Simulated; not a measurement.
# PF₅: how energies converge with the basis set

How large a basis does PF₅ need? Two functionals are run in growing sets.

The runs use an electronic-structure code, Gaussian basis; one geometry, several basis sets.

Levels to be run: PBE0-D4/def2-SVP; ωB97M-V/def2-SVP; PBE0-D4/def2-QZVPP; ωB97M-V/def2-QZVPP; the functionals' def2-TZVPP values are taken from earlier runs.

**What is known from experiment.**

Phosphorus pentafluoride is a trigonal bipyramidal molecule with two axial and three equatorial fluorine atoms; the values below are compiled ones for the gas. Gas electron diffraction gives P–F distances of $1.577\ \text{Å}$ for the axial bonds and $1.534\ \text{Å}$ for the equatorial bonds [6], a difference of $0.043\ \text{Å}$.

The vibrational fundamentals include $\nu_1 = 816\ \text{cm}^{-1}$ and $\nu_3 = 947\ \text{cm}^{-1}$ [1]. The average dipole polarizability in the ground state is $6.10 \times 10^{-24}\ \text{cm}^3$ [5]. Against a static calculation, vibrational averaging lengthens the diffraction distances slightly, anharmonicity lowers the stretching fundamentals by roughly 1%, and any vibrational part of the polarizability adds to the electronic part.

The $^{19}\text{F}$ NMR shift is $-72\ \text{ppm}$ relative to $\text{CFCl}_3$ [7]. Axial and equatorial fluorines exchange rapidly on the NMR timescale, so this shift is an average over both kinds of site.

For the standard enthalpy of formation of the gas from the elements, reference works give $-1594.4\ \text{kJ/mol}$ [4], $-1593\ \text{kJ/mol}$ [3] and an older value of $-1576.95\ \text{kJ/mol}$ [2]. The last is less negative than the first by $17.45\ \text{kJ/mol}$, which is close to the enthalpy difference between white and red phosphorus. The two figures may therefore refer to different forms of the element, and a calculated enthalpy should be compared with them only after the reference form has been matched.

Sources

[1] a printed reference work, on rotational constants, vibrational frequencies and rotation barriers of molecules
[2] a printed reference work, on standard thermochemical data of inorganic and organic substances
[3] a printed reference work, on group V pentafluorides as organic fluorinating agents
[4] a printed reference work, on standard thermochemical data of inorganic substances
[5] a printed reference work, on average electric dipole polarizabilities of molecules
[6] a printed reference work, on gas-phase molecular structures of inorganic molecules
[7] a printed reference work, on NMR chemical shifts and coupling constants of heteronuclei

The runs below aren't set against these values.

## Step 1: The geometry

All runs share one geometry, relaxed beforehand with PBE0-D4 in a triple-zeta def2 set.

6 atoms, charge 0, spin multiplicity 1.

Atoms are counted from 1 here; the program's logs count them from 0.

Bond lengths: F1–P2 1.542 Å, P2–F3 1.542 Å, P2–F4 1.579 Å, P2–F5 1.542 Å, P2–F6 1.579 Å. Angles: F1–P2–F3 120.0°, F1–P2–F4 90.0°, F1–P2–F5 120.0°, F1–P2–F6 90.0°, F3–P2–F4 90.0°, F3–P2–F5 120.0°, F3–P2–F6 90.0°, F4–P2–F5 90.0°, F4–P2–F6 180.0°, F5–P2–F6 90.0°.

Coordinates:

```
F    -0.0297   -1.1886    0.9818
P     0.0000    0.0000    0.0000
F    -1.3139    0.5313   -0.6074
F     0.1537   -1.0031   -1.2097
F     1.3436    0.6574   -0.3743
F    -0.1537    1.0031    1.2097
```

## Step 2: PBE0-D4 in def2-SVP

The input, in.yaml:

```yaml
crystal:
  periodic: [false, false, false]
  atoms:
    - {symbol: F, position_ang: [-0.029724, -1.188604, 0.981755]}
    - {symbol: P, position_ang: [0.000004, 0.000004, -0.000001]}
    - {symbol: F, position_ang: [-1.313889, 0.531263, -0.607423]}
    - {symbol: F, position_ang: [0.153697, -1.003060, -1.209737]}
    - {symbol: F, position_ang: [1.343607, 0.657354, -0.374339]}
    - {symbol: F, position_ang: [-0.153695, 1.003053, 1.209746]}
basis:
  gaussian: {orbitals: def2-SVP}
hamiltonian: {xc: pbe0, dispersion: d4}
output: {orbitals: {seedname: orbitals}}
```

Started as:

```
> dft run in.yaml --threads 4 --pin off --events-out ev --progress --plain --max-ram 10444MiB
```

Log:

```text
Functional definition: PBE0
  name "PBE0"
  cite "Adamo & Barone, J. Chem. Phys. 110, 6158 (1999) doi:10.1063/1.478522"
  cite "Perdew, Burke & Ernzerhof, Phys. Rev. Lett. 77, 3865 (1996) doi:10.1103/PhysRevLett.77.3865"
  parent pbe
  parameter a = 0.25
  parameter kappa = 0.804
  parameter beta = 0.06672455060314922
  exchange = (1 - a)*pbe_x(kappa = kappa, mu = beta*pi^2/3) + a*exact_x
  correlation = pbe_c(beta = beta)
803 factors; integrals over basis functions are off by at most 7.5e-4 eV
mean field evaluation 1: about -22841.2934 eV, gradient 5.7e1 eV
mean field evaluation 2: about -22837.8922 eV, gradient 7.6e1 eV
mean field evaluation 4: about -22846.3088 eV, gradient 5.9e-1 eV
mean field evaluation 8: about -22846.4155 eV, gradient 2.4e-2 eV
mean field evaluation 16: about -22846.4155 eV, gradient 1.8e-5 eV
mean field -22846.41546869 eV, -839.5902826178 hartree, gradient 1.8e-5 eV, S^2 0.000000; 0 other end points of the search recorded, 0 dependent functions left out
reference -22846.41547774 eV, -839.5902829502 hartree; 30, 30 occupied and 58, 58 virtual orbitals, 803 factors
Total energy: -22846.51228207 eV, -839.5938404440 hartree
```

Wall time 0.85 s (4 threads of Arm Neoverse V1, shared host).

## Step 3: ωB97M-V in def2-SVP

Changes to in.yaml since step 2:

```diff
@@ -11,3 +11,3 @@
   gaussian: {orbitals: def2-SVP}
-hamiltonian: {xc: pbe0, dispersion: d4}
+hamiltonian: {xc: {name: wB97M-V}}
 output: {orbitals: {seedname: orbitals}}
```

Launched as before.

Log, shortened:

```text
Functional definition: wB97M-V
  name "wB97M-V"
  cite "Mardirossian & Head-Gordon, J. Chem. Phys. 144, 214110 (2016) doi:10.1063/1.4952647"
  cite "Becke, J. Chem. Phys. 107, 8554 (1997) doi:10.1063/1.475007"
  cite "Vydrov & Van Voorhis, J. Chem. Phys. 133, 244103 (2010) doi:10.1063/1.3521275"
  # Of w^i u^j: cxij and so on, Table III.
[...]
  gx(w, u) = 1 - cx + cx01*u + cx10*w
  gss(w, u) = css00 + css04*u^4 + css10*w + css20*w^2 + css43*w^4*u^3
  gos(w, u) = cos00 + cos10*w + (cos20 + cos21*u)*w^2 + (cos60 + cos61*u)*w^6
[...]
      + integral(e_c_pw_mod_opposite_spin*gos(b97_w_opposite, b97_u_opposite)) + vv10(b, c)
803 factors; integrals over basis functions are off by at most 7.5e-4 eV
172 factors; integrals over basis functions are off by at most 1.7e-6 eV
[...]
mean field -22859.06070471 eV, -840.0549864703 hartree, gradient 1.2e-5 eV, S^2 0.000000; 0 other end points of the search recorded, 0 dependent functions left out
reference -22859.06072054 eV, -840.0549870521 hartree; 30, 30 occupied and 58, 58 virtual orbitals, 803 factors
Total energy: -22859.06072054 eV, -840.0549870521 hartree
```

Wall time 3.4 s (4 threads of Arm Neoverse V1, shared host).

## Step 4: PBE0-D4 in def2-QZVPP

Changes to in.yaml since step 3:

```diff
@@ -10,4 +10,4 @@
 basis:
-  gaussian: {orbitals: def2-SVP}
-hamiltonian: {xc: {name: wB97M-V}}
+  gaussian: {orbitals: "def2-QZVPP.json"}
+hamiltonian: {xc: pbe0, dispersion: d4}
 output: {orbitals: {seedname: orbitals}}
```

Launched as before.

Log:

```text
Functional definition: PBE0
  name "PBE0"
  cite "Adamo & Barone, J. Chem. Phys. 110, 6158 (1999) doi:10.1063/1.478522"
  cite "Perdew, Burke & Ernzerhof, Phys. Rev. Lett. 77, 3865 (1996) doi:10.1103/PhysRevLett.77.3865"
  parent pbe
  parameter a = 0.25
  parameter kappa = 0.804
  parameter beta = 0.06672455060314922
  exchange = (1 - a)*pbe_x(kappa = kappa, mu = beta*pi^2/3) + a*exact_x
  correlation = pbe_c(beta = beta)
1309 factors; their error is unknown
mean field evaluation 1: about -22864.2577 eV, gradient 6.1e1 eV
mean field evaluation 2: about -22859.7861 eV, gradient 8.7e1 eV
mean field evaluation 4: about -22868.9402 eV, gradient 1.2e0 eV
mean field evaluation 8: about -22868.9678 eV, gradient 2.6e-2 eV
mean field -22868.96775744 eV, -840.4190639428 hartree, gradient 7.4e-5 eV, S^2 0.000000; 0 other end points of the search recorded, 0 dependent functions left out
reference -22868.96777759 eV, -840.4190646832 hartree; 30, 30 occupied and 325, 325 virtual orbitals, 1309 factors
Total energy: -22869.06458192 eV, -840.4226221770 hartree
```

Wall time 4.9 s (4 threads of Arm Neoverse V1, shared host); peak memory 1 GiB.

## Step 5: ωB97M-V in def2-QZVPP

Changes to in.yaml since step 4:

```diff
@@ -11,3 +11,3 @@
   gaussian: {orbitals: "def2-QZVPP.json"}
-hamiltonian: {xc: pbe0, dispersion: d4}
+hamiltonian: {xc: {name: wB97M-V}}
 output: {orbitals: {seedname: orbitals}}
```

The command is unchanged.

Log, shortened:

```text
Functional definition: wB97M-V
  name "wB97M-V"
  cite "Mardirossian & Head-Gordon, J. Chem. Phys. 144, 214110 (2016) doi:10.1063/1.4952647"
  cite "Becke, J. Chem. Phys. 107, 8554 (1997) doi:10.1063/1.475007"
  cite "Vydrov & Van Voorhis, J. Chem. Phys. 133, 244103 (2010) doi:10.1063/1.3521275"
  # Of w^i u^j: cxij and so on, Table III.
[...]
  gx(w, u) = 1 - cx + cx01*u + cx10*w
  gss(w, u) = css00 + css04*u^4 + css10*w + css20*w^2 + css43*w^4*u^3
  gos(w, u) = cos00 + cos10*w + (cos20 + cos21*u)*w^2 + (cos60 + cos61*u)*w^6
[...]
      + integral(e_c_pw_mod_opposite_spin*gos(b97_w_opposite, b97_u_opposite)) + vv10(b, c)
1277 factors; their error is unknown
198 factors; integrals over basis functions are off by at most 4.9e-6 eV
[...]
mean field -22881.85710362 eV, -840.8927386784 hartree, gradient 1.5e-5 eV, S^2 0.000000; 0 other end points of the search recorded, 0 dependent functions left out
reference -22881.85713570 eV, -840.8927398572 hartree; 30, 30 occupied and 325, 325 virtual orbitals, 1277 factors
Total energy: -22881.85713570 eV, -840.8927398572 hartree
```

It took 12 s on 4 threads of Arm Neoverse V1, shared host; peak memory 1.2 GiB.

## Step 6: Functionals by basis

The def2-TZVPP values come from earlier runs at the same geometry.

| functional | basis | functions | energy (eV) | from the largest (eV) | HOMO (eV) | LUMO (eV) |
| --- | --- | --- | --- | --- | --- | --- |
| PBE0-D4 | def2-SVP | 88 | -22846.5123 | 22.552 | -11.91 | 1.00 |
| PBE0-D4 | def2-TZVPP | 197 | -22867.9940 | 1.071 | -12.10 | 0.66 |
| PBE0-D4 | def2-QZVPP | 355 | -22869.0646 | 0.000 | -12.15 | 0.34 |
| ωB97M-V | def2-SVP | 88 | -22859.0607 | 22.796 | -14.41 | 3.30 |
| ωB97M-V | def2-TZVPP | 197 | -22880.8498 | 1.007 | -14.63 | 2.80 |
| ωB97M-V | def2-QZVPP | 355 | -22881.8571 | 0.000 | -14.69 | 2.22 |

## Step 7: Summary of results

| quantity | value |
| --- | --- |
| PBE0-D4: double and triple zeta above quadruple | 22.55, 1.07 eV |
| ωB97M-V: double and triple zeta above quadruple | 22.80, 1.01 eV |

**Reading.** For PBE0-D4 the step from double to triple zeta gains 21.48 eV and the next only 1.07 eV. These are total energies; as a rule much of such shifts cancels in differences, which this series doesn't test. The LUMO of ωB97M-V is positive and keeps falling with the basis (3.30 to 2.22 eV): an unbound level that the basis holds in place.

For PBE0-D4 the largest set took about 6 times as long as the smallest (4.9 s against 0.85 s).
